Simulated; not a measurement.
# VSb2: other elements on the same sites, part 3 of 3

Aim: put other elements on the sites of VSb2 (Sb → P), relax each crystal within the symmetry of the start, and see how size, gap and stability follow.

DFT PBEsol, scalar-relativistic, plane waves, PAW. The steps go on from the part before.

**7. Relaxing cell and atoms (VP2)**

The input, input.yaml:

```yaml
crystal:
  lattice:
    - [-2.759095895, 2.759095895, 2.5618071587]
    - [2.759095895, -2.759095895, 2.5618071587]
    - [2.759095895, 2.759095895, -2.5618071587]
  atoms:
    - { symbol: V, position: [0.25, 0.25, 0.0] }
    - { symbol: V, position: [0.75, 0.75, 0.0] }
    - { symbol: P, position: [0.6420051735, 0.1420051735, 0.7840103469] }
    - { symbol: P, position: [0.1420051735, 0.3579948265, 0.5] }
    - { symbol: P, position: [0.3579948265, 0.8579948265, 0.2159896531] }
    - { symbol: P, position: [0.8579948265, 0.6420051735, 0.5] }
basis:
  ecutwfc: 420
kpoints:
  mp_grid: { grid: [10, 10, 10] }
hamiltonian:
  xc: pbesol
scf:
  occupations: { method: gaussian, width: 0.1 }
output:
  forces: true
  stress: true
  eigenvalues: true
relax:
  adjacent_minimum: "off"
  f_tol: 0.01
  max_steps: 60
  cell: { stress_tol: 0.1 }
```

Run with:

```sh
> dft run input.yaml --threads 1 --pin off --max-ram 2560MiB --backend cpu --events-out ev --progress --plain --runs-dir out
```

The log of the run:

```text
Warning: RAYON_NUM_THREADS=1 ignored (pool sized by the plan → 1); use --threads N
Engine: dft, aarch64-unknown-linux-gnu
Pseudopotentials: kind: paw
Pseudopotential: V, paw, valence charge 13, recommended cutoff 420 eV (normal), V.paw
Pseudopotential: P, paw, valence charge 5, recommended cutoff 420 eV (normal), P.paw
Functional definition: PBEsol
  exchange = pbesol_x
  correlation = pbesol_c
Crystal: 6 atoms, lattice volume = 78.008 Å³
Basis set: ecut = 420 eV, 1529 PW (Γ), exchange–correlation on 64×64×64 points (8 copies of the dense FFT grid, shifted against one another)
Bands: 29, of which v1, the nominal top of the filled ones, is band 23 counted from 1 (22 counted from 0)
Symmetry: 16 space group operations
Space group: I4/mcm (ITA 140), of the structure as read, at distance tolerance 4.3e-5 Å
k-points: 102 of 1000
Non-local potential: V, projectors of the file, l = 0: 3, l = 1: 2, l = 2: 3, l = 3: 1
Non-local potential: P, projectors of the file, l = 0: 2, l = 1: 2, l = 2: 2
PAW form: soft (Blöchl's): semilocal exchange-correlation on the pseudo side does not see the compensation charge
PAW frozen core: V, regenerated for the run's functional, and the local potential with it (the file was generated under x = pbe(κ = 0.804, μ = 0.2195149727645171), c = pbe(β = 0.06672455060314922))
PAW frozen core: P, regenerated for the run's functional, and the local potential with it (the file was generated under x = pbe(κ = 0.804, μ = 0.2195149727645171), c = pbe(β = 0.06672455060314922))
PAW one-centre angular grid: V, 590 points (default); XC on 64 Gauss nodes
PAW one-centre angular grid: P, 110 points (default); XC on 64 Gauss nodes
Initial density: superposition of atomic densities (neutral atoms: chi_scale 0, normalization atom), corrected by the library's trained network
Initial wavefunctions: pseudopotential atomic-orbital guess
Functional: x = pbesol(κ = 0.804, μ = 0.12345679012345678), c = pbesol(β = 0.046)
SCF iter   1: F=—  HF=-8734.309713 eV  |F-HF|=—  |Δ(HF+E_count)|=         —  Δρ=8.94e-3  dr2=1.12e-1  ethr=1.77e-3  ⟨swp⟩=5.4  Hψ=13056  notcnv=0
preconditioner: auto → Kerker (q_TF=auto, 2.498 Å⁻¹)  [metal: Δε(μ)=0.010 eV  Ē_g=6.981 eV  σ=0.100 eV  W_gap=0.06  n_scr=18 (ndim 8)  ℏωp=23.0 eV  f_vac=0.000  D(μ)=4.08/eV (n_scr^D=42)]
SCF iter   2: F=—  HF=-8734.299668 eV  |F-HF|=—  |Δ(HF+E_count)|=   1.00e-2  Δρ=4.31e-3  dr2=2.40e-2  ethr=2.44e-4  ⟨swp⟩=1.0  Hψ=3774  notcnv=0
SCF iter   3: F=—  HF=-8734.296140 eV  |F-HF|=—  |Δ(HF+E_count)|=   3.53e-3  Δρ=8.33e-4  dr2=1.01e-3  ethr=5.22e-5  ⟨swp⟩=2.4  Hψ=3946  notcnv=0
SCF iter   4: F=—  HF=-8734.296000 eV  |F-HF|=—  |Δ(HF+E_count)|=   1.40e-4  Δρ=1.97e-4  dr2=2.28e-5  ethr=2.20e-6  ⟨swp⟩=2.0  Hψ=3891  notcnv=0
SCF iter   5: F=—  HF=-8734.295996 eV  |F-HF|=—  |Δ(HF+E_count)|=   4.06e-6  Δρ=3.34e-5  dr2=6.85e-7  ethr=4.95e-8  ⟨swp⟩=2.1  Hψ=4390  notcnv=0  defer=1
SCF iter   6: F=-8734.295995 eV  HF=-8734.295995 eV  |F-HF|=3.85e-8  |Δ(HF+E_count)|=   2.95e-8  Δρ=8.65e-6  dr2=6.32e-8  ethr=2.17e-10  ⟨swp⟩=7.5  Hψ=13722  notcnv=0
SCF 1 converged in 6 iterations: F = -8734.295995 eV  dr2 = 6.32e-8
relax step   1: F+E_penalty+E_count = -8734.29599543 eV  Δ(F+E_penalty+E_count) = +0.000e0 eV  max|allowed force component| = 3.295e-3 eV/Å  Δτ_max = 0.0000 Å  P = +0.046 GPa  Ω = 78.008 Å³  (6 SCF iters, dr2 threshold 1.00e-7 eV, accepted)
Crystal: 6 atoms, lattice volume = 78.057 Å³
Initial density: handed on by an earlier stage of this run
Initial wavefunctions: those handed on with the density
iter 1 solved again at ethr=8.40e-7 eV; its pass at ethr=3.10e-3 eV (dr2=3.86e-4 eV) is discarded
SCF iter   1: F=—  HF=-8734.296729 eV  |F-HF|=—  |Δ(HF+E_count)|=         —  Δρ=6.05e-4  dr2=3.88e-4  ethr=8.40e-7  ⟨swp⟩=2.2  Hψ=14402  notcnv=0
preconditioner: auto → Kerker (q_TF=auto, 2.498 Å⁻¹)  [metal: Δε(μ)=0.006 eV  Ē_g=7.021 eV  σ=0.100 eV  W_gap=0.03  n_scr=18 (ndim 8)  ℏωp=23.0 eV  f_vac=0.000  D(μ)=4.10/eV (n_scr^D=42)]
SCF iter   2: F=—  HF=-8734.296684 eV  |F-HF|=—  |Δ(HF+E_count)|=   4.60e-5  Δρ=2.91e-4  dr2=8.37e-5  ethr=8.40e-7  ⟨swp⟩=1.2  Hψ=2980  notcnv=0
SCF iter   3: F=—  HF=-8734.296666 eV  |F-HF|=—  |Δ(HF+E_count)|=   1.74e-5  Δρ=6.30e-5  dr2=4.79e-6  ethr=1.82e-7  ⟨swp⟩=2.6  Hψ=4121  notcnv=0
iter 4 did not close the SCF: its close was put off for the readings that it lacked (scf_convergence_deferred on its scf_iter line)
SCF iter   4: F=-8734.296665 eV  HF=-8734.296665 eV  |F-HF|=5.41e-8  |Δ(HF+E_count)|=   9.30e-7  Δρ=1.40e-5  dr2=1.12e-7  ethr=1.04e-8  ⟨swp⟩=2.1  Hψ=3656  notcnv=0
iter 5 did not close the SCF: its close was put off for the readings that it lacked (scf_convergence_deferred on its scf_iter line)
SCF iter   5: F=-8734.296665 eV  HF=-8734.296665 eV  |F-HF|=2.67e-10  |Δ(HF+E_count)|=   1.70e-8  Δρ=1.99e-6  dr2=1.97e-9  ethr=2.44e-10  ⟨swp⟩=2.1  Hψ=4239  notcnv=0
SCF iter   6: F=-8734.296665 eV  HF=-8734.296665 eV  |F-HF|=1.86e-10  |Δ(HF+E_count)|=  6.73e-11  Δρ=4.44e-7  dr2=2.35e-10  ethr=4.29e-12  ⟨swp⟩=1.0  Hψ=8406  notcnv=0
SCF 2 converged in 6 iterations: F = -8734.296665 eV  dr2 = 2.35e-10
relax step   2: F+E_penalty+E_count = -8734.29666517 eV  Δ(F+E_penalty+E_count) = -6.697e-4 eV  max|allowed force component| = 4.611e-3 eV/Å  Δτ_max = 0.0009 Å  P = +0.028 GPa  Ω = 78.057 Å³  energy of the carried Pulay correction = -1.348e-5 eV  (6 SCF iters, dr2 threshold 6.00e-7 eV, accepted)
Crystal: 6 atoms, lattice volume = 78.119 Å³
iter 1 solved again at ethr=1.39e-6 eV; its pass at ethr=3.10e-3 eV (dr2=6.39e-4 eV) is discarded
SCF iter   1: F=—  HF=-8734.297043 eV  |F-HF|=—  |Δ(HF+E_count)|=         —  Δρ=7.45e-4  dr2=6.38e-4  ethr=1.39e-6  ⟨swp⟩=2.3  Hψ=13970  notcnv=0
preconditioner: auto → Kerker (q_TF=auto, 2.498 Å⁻¹)  [metal: Δε(μ)=0.005 eV  Ē_g=7.014 eV  σ=0.100 eV  W_gap=0.03  n_scr=18 (ndim 8)  ℏωp=23.0 eV  f_vac=0.000  D(μ)=4.13/eV (n_scr^D=42)]
SCF iter   2: F=—  HF=-8734.296982 eV  |F-HF|=—  |Δ(HF+E_count)|=   6.05e-5  Δρ=3.39e-4  dr2=1.28e-4  ethr=1.39e-6  ⟨swp⟩=1.2  Hψ=2982  notcnv=0
SCF iter   3: F=—  HF=-8734.296947 eV  |F-HF|=—  |Δ(HF+E_count)|=   3.54e-5  Δρ=7.87e-5  dr2=8.17e-6  ethr=2.79e-7  ⟨swp⟩=2.4  Hψ=4010  notcnv=0
iter 4 did not close the SCF: its close was put off for the readings that it lacked (scf_convergence_deferred on its scf_iter line)
SCF iter   4: F=-8734.296945 eV  HF=-8734.296945 eV  |F-HF|=1.01e-7  |Δ(HF+E_count)|=   1.59e-6  Δρ=1.80e-5  dr2=1.92e-7  ethr=1.78e-8  ⟨swp⟩=2.1  Hψ=3733  notcnv=0
iter 5 did not close the SCF: its close was put off for the readings that it lacked (scf_convergence_deferred on its scf_iter line)
SCF iter   5: F=-8734.296945 eV  HF=-8734.296945 eV  |F-HF|=8.57e-10  |Δ(HF+E_count)|=   2.89e-8  Δρ=2.48e-6  dr2=3.50e-9  ethr=4.17e-10  ⟨swp⟩=2.1  Hψ=4268  notcnv=0
SCF iter   6: F=-8734.296945 eV  HF=-8734.296945 eV  |F-HF|=3.55e-10  |Δ(HF+E_count)|=  7.46e-11  Δρ=7.46e-7  dr2=4.80e-10  ethr=7.60e-12  ⟨swp⟩=1.3  Hψ=8249  notcnv=0
SCF 3 converged in 6 iterations: F = -8734.296945 eV  dr2 = 4.80e-10
relax step   3: F+E_penalty+E_count = -8734.29694511 eV  Δ(F+E_penalty+E_count) = -2.799e-4 eV  max|allowed force component| = 2.318e-4 eV/Å  Δτ_max = 0.0002 Å  P = +0.004 GPa  Ω = 78.119 Å³  energy of the carried Pulay correction = -3.061e-5 eV  (6 SCF iters, dr2 threshold 2.25e-7 eV, accepted)
Initial wavefunctions: pseudopotential atomic-orbital guess (no wavefunctions were taken with the density)
iter 1 solved again at ethr=3.75e-7 eV; its pass at ethr=3.10e-3 eV (dr2=1.73e-4 eV) is discarded
SCF iter   1: F=—  HF=-8734.296980 eV  |F-HF|=—  |Δ(HF+E_count)|=         —  Δρ=7.09e-6  dr2=4.16e-9  ethr=3.75e-7  ⟨swp⟩=3.0  Hψ=20352  notcnv=0
eigensolver tolerance schedule: the retry pair's looser diagonalisation over-reported the residual by 41484.38 of it (diagonalisation noise at an unbounded share of the residual, at the tolerance the schedule requests for it); recorded, not acted on — ethr = c·dr2/N_el stays at c = 1.0e-1
preconditioner: auto → Kerker (q_TF=auto, 2.498 Å⁻¹)  [metal: Δε(μ)=0.008 eV  Ē_g=7.014 eV  σ=0.100 eV  W_gap=0.04  n_scr=18 (ndim 8)  ℏωp=23.0 eV  f_vac=0.000  D(μ)=4.14/eV (n_scr^D=42)]
SCF iter   2: F=—  HF=-8734.296979 eV  |F-HF|=—  |Δ(HF+E_count)|=   1.60e-6  Δρ=3.76e-6  dr2=1.05e-9  ethr=9.04e-12  ⟨swp⟩=2.8  Hψ=6005  notcnv=0
iter 3 did not close the SCF: its close was put off for the readings that it lacked (scf_convergence_deferred on its scf_iter line)
SCF iter   3: F=-8734.296979 eV  HF=-8734.296979 eV  |F-HF|=2.91e-11  |Δ(HF+E_count)|=   3.57e-9  Δρ=2.55e-7  dr2=4.01e-11  ethr=2.29e-12  ⟨swp⟩=2.1  Hψ=4498  notcnv=0
iter 4 did not close the SCF: its close was put off for the readings that it lacked (scf_convergence_deferred on its scf_iter line)
SCF iter   4: F=-8734.296979 eV  HF=-8734.296979 eV  |F-HF|=1.82e-12  |Δ(HF+E_count)|=  1.82e-12  Δρ=7.74e-8  dr2=3.29e-12  ethr=1.00e-12  ⟨swp⟩=1.0  Hψ=2958  notcnv=0
iter 5 did not close the SCF: its close was put off for the readings that it lacked (scf_convergence_deferred on its scf_iter line)
SCF iter   5: F=-8734.296979 eV  HF=-8734.296979 eV  |F-HF|=1.82e-12  |Δ(HF+E_count)|=    0.00e0  Δρ=1.94e-8  dr2=3.54e-13  ethr=1.00e-12  ⟨swp⟩=1.0  Hψ=2958  notcnv=0
iter 6 did not close the SCF: its close was put off for the readings that it lacked (scf_convergence_deferred on its scf_iter line)
SCF iter   6: F=-8734.296979 eV  HF=-8734.296979 eV  |F-HF|=0.00e0  |Δ(HF+E_count)|=  1.82e-12  Δρ=3.96e-9  dr2=1.63e-14  ethr=1.00e-12  ⟨swp⟩=1.0  Hψ=2958  notcnv=0
SCF iter   7: F=-8734.296979 eV  HF=-8734.296979 eV  |F-HF|=0.00e0  |Δ(HF+E_count)|=  1.82e-12  Δρ=2.01e-9  dr2=3.82e-15  ethr=1.00e-12  ⟨swp⟩=1.0  Hψ=6324  notcnv=0
SCF 4 converged in 7 iterations: F = -8734.296979 eV  dr2 = 3.82e-15
relax step   4: F+E_penalty+E_count = -8734.29697872 eV  Δ(F+E_penalty+E_count) = -3.361e-5 eV  max|allowed force component| = 2.144e-4 eV/Å  Δτ_max = 0.0000 Å  P = +0.005 GPa  Ω = 78.119 Å³  stress off target by 4.31e-2 GPa  SCF on the basis re-selected at this cell (its energy is not comparable with the rows above)  (7 SCF iters)
basis re-selected at this cell: Δ(F+E_penalty+E_count) = -3.361e-5 eV, ΔP = +0.001 GPa vs the last step (what re-selecting the basis moved, of the pressure what is left beyond the Pulay correction that the steps carried, after the strain that the cell walked since its last selection, with what the two solves' SCF thresholds leave and, on support functions, any second-order correction that the steps lacked; it is no measure of the basis error at this ecutwfc). This SCF's stress stands 4.31e-2 GPa from its target on what of the cell is left free (relax.cell.stress_tol is 1.00e-1 GPa) and its largest allowed force component is 2.14e-4 eV/Å (relax.f_tol is 1.00e-2 eV/Å): within both
SCF converged after 7 iterations
Free energy (F): -8734.296979 eV
Harris-Foulkes:  -8734.296979 eV  (|F-HF|=0.00e0)
Internal energy: -8734.276280 eV  (E = F + TS)
E sigma→0 (E₀):  -8734.286629 eV
Entropy (-TS):   -0.020699 eV (-3.450 meV/atom)
Fermi energy:    14.428047 eV
--- Per-component energies (eV) ---
  E_band       = -219.685996
  E_kinetic    = 969.280653
  E_local      = -2666.124219  (includes V_loc(G=0)·N_el)
  E_nonlocal   = 46.431485
  E_hartree    = 1220.627398
  E_xc         = -510.896829
  E_vxc        = -583.045301  (∫ρ·V_xc dr)
  E_paw        = -4390.488339  (= ΣΔE_a)
  E_vpaw       = -427.483943  (= ΣTr[D̂ρ^β])
  E_aug_tail   = 0.000530  (compensation charges beyond the density's cutoff)
  E_ewald      = -3403.590701
  E_core_change = 0.483742  (= ΣΔE_core)
  E_smearing   = -0.020699  (= −TS)
  E_closure    = 0.000000  (closes the sum)
  Σ components = -8734.296979   (vs F -8734.296979, Δ=0.00e0)
--- Forces (eV/Å), atoms counted from 1 ---
  atom   1  V     -0.00000000     0.00000000    -0.00000000
  atom   2  V      0.00000000    -0.00000000     0.00000000
  atom   3  P     -0.00021443    -0.00021443    -0.00000000
  atom   4  P      0.00021443    -0.00021443     0.00000000
  atom   5  P      0.00021443     0.00021443     0.00000000
  atom   6  P     -0.00021443     0.00021443    -0.00000000
  max |Σ_I F_I| component: 3.47e-17 eV/Å
--- Stress (GPa, compression-positive) ---
       -0.014435      -0.000000      -0.000000
       -0.000000      -0.014435       0.000000
       -0.000000       0.000000       0.043144
  P = ⅓ Tr σ = 0.0048 GPa (0.048 kbar)
--- Band table (eV; the first three rows and the last of 102) ---
  k-point 0: bands = ["-49.7335", "-49.6357", "-24.0570", "-23.7368", "-23.7368", "-23.6564", "-23.6564", "-23.3654", "-1.1547", "4.2415", "5.4372", "5.4372", "7.5061", "8.7093", "9.0872", "9.0872", "9.1594", "10.8508", "10.8508", "11.1436", "11.9390", "12.4282", "14.7170", "14.8100", "15.5264", "15.5264", "16.2103", "16.2103", "16.2791"]
  k-point 1: bands = ["-49.7334", "-49.6357", "-24.0573", "-23.7385", "-23.7366", "-23.6565", "-23.6553", "-23.3654", "-1.0673", "4.0368", "5.3106", "5.4705", "7.5877", "8.4391", "8.6015", "9.0920", "10.3170", "10.6266", "11.0382", "11.0561", "11.9344", "12.3813", "14.7773", "15.0977", "15.3983", "15.5378", "16.1173", "16.3328", "16.3361"]
  k-point 2: bands = ["-49.7333", "-49.6358", "-24.0580", "-23.7429", "-23.7362", "-23.6567", "-23.6523", "-23.3653", "-0.8120", "3.6551", "4.6502", "5.5603", "8.0207", "8.3734", "8.5042", "9.1065", "10.1575", "10.8300", "11.4902", "11.5375", "11.9279", "12.2078", "14.7558", "15.1139", "15.5143", "15.8463", "15.9893", "16.4973", "16.6229"]
  k-point 101: bands = ["-49.7324", "-49.6365", "-24.0624", "-23.7524", "-23.7524", "-23.6456", "-23.6456", "-23.3644", "1.3976", "2.4651", "3.6079", "3.6079", "6.2587", "7.5178", "9.4317", "9.4317", "11.1831", "11.3927", "12.0296", "13.1745", "13.4391", "14.2282", "14.3413", "14.3413", "14.4868", "16.1059", "16.1059", "16.8836", "16.9274"]
--- Relaxed structure (3 steps of the walk, 3 accepted, 1 SCFs on fresh bases) ---
  F+E_penalty+E_count = -8734.29697872 eV   max|allowed force component| = 2.144e-4 eV/Å   (the final SCF, on the basis selected at the relaxed cell)
  cell:  # Å, volume = 78.1189 Å³
    - [-2.753398888243626, 2.753398888243626, 2.57607035391519]
    - [2.753398888243626, -2.753398888243626, 2.57607035391519]
    - [2.753398888243626, 2.753398888243626, -2.57607035391519]
  atoms:
    - { symbol: V, position: [0.25, 0.25, -1.0642547397994342e-20] }
    - { symbol: V, position: [0.75, 0.75, -1.0642547397994325e-20] }
    - { symbol: P, position: [0.6421509178934021, 0.14215091789340223, 0.7843018357868043] }
    - { symbol: P, position: [0.14215091789340217, 0.3578490821065978, 0.5] }
    - { symbol: P, position: [0.3578490821065978, 0.8578490821065977, 0.21569816421319557] }
    - { symbol: P, position: [0.8578490821065977, 0.6421509178934022, 0.49999999999999994] }
```

Wall time 47 s (1 thread of Arm Neoverse V2, shared host); peak memory 0.47 GiB.

Step by step:

| step | energy from step 1 (eV/cell) | largest force component (eV/Å) | pressure (GPa) | volume (Å³) |
| --- | --- | --- | --- | --- |
| 1 | 0.0000 | 0.0033 | 0.05 | 78.01 |
| 2 | -0.0007 | 0.0046 | 0.03 | 78.06 |
| 3 | -0.0009 | 0.0002 | 0.00 | 78.12 |
| 4 | -0.0010 | 0.0002 | 0.00 | 78.12 |

Step 1 is the start. Step 4 repeats the geometry before it on a plane-wave basis chosen anew for that cell, so its energy need not be comparable with the rows above.

Lengths and angles in the start's conventional setting:

|  | before | after | change |
| --- | --- | --- | --- |
| a (Å) | 5.518 | 5.507 | -0.2 % |
| b (Å) | 5.518 | 5.507 | -0.2 % |
| c (Å) | 5.124 | 5.152 | +0.6 % |
| volume (Å³/atom) | 13.00 | 13.02 | +0.1 % |
| shortest distance (Å) | 2.216 | 2.214 | -0.1 % |
| space group (0.01 Å) | I4/mcm | I4/mcm | same |

Forces and stress were held to the start's 16 operations: a distortion of lower symmetry was not tested.

**8. Comparison**

Lengths are those of the vectors of the cell that was run:

```csv
swap,formula,volume (Å³/atom),a (Å),b (Å),c (Å),gap (eV),space group,ΔH_f (eV/atom)
none,VSb2,19.49,5.368,5.368,5.368,metal,I4/mcm (140),-0.129
Sb → P,VP2,13.02,4.669,4.669,4.669,metal,I4/mcm (140),-0.594
```

Lengths are those of the computed cell. ΔH_f is taken against the elements in their standard states, computed with the same functional; temperature and zero-point motion are left out.

**9. Summary of results**

This closing draws on all 3 parts. Changes of volume or cell count from the first structure of part 1.

| quantity | value |
| --- | --- |
| relaxed cell (conventional) | a = 6.515 Å, b = 6.515 Å, c = 5.510 Å, α = 90.00°, β = 90.00°, γ = 90.00° |
| space group (0.01 Å) | I4/mcm (No. 140) |
| volume | 19.49 Å³/atom |
| formation energy (elements from runs with the same settings, not shown) | -0.13 eV/atom |
| Sb → P (VP2) | 13.02 Å³/atom, gap none (metal), ΔH_f -0.59 eV/atom |

In words: The cell shrank by 3.4 % in volume on relaxing. That is more than thermal expansion of the reported cell explains. Measured lattice constant a of VSb2: 6.55 Å (a printed reference work, monograph). This calculation gives 6.515 Å (-0.5 %). Against the measured lattice constant c of VSb2, 5.63 Å (a printed reference work, monograph), the calculated 5.510 Å is off by -2.1 %. That is the cell relaxed with PBEsol, without thermal expansion or zero-point motion. The volume per atom moves by -33.2 % with Sb → P. Both are metals at this level. VP2 has the lowest formation energy in this structure (-0.59 eV/atom). A negative value alone does not show stability: other structures and competing compounds were not computed. Some runs ended without the moments they were started with. The runs treat Sb without spin-orbit coupling.
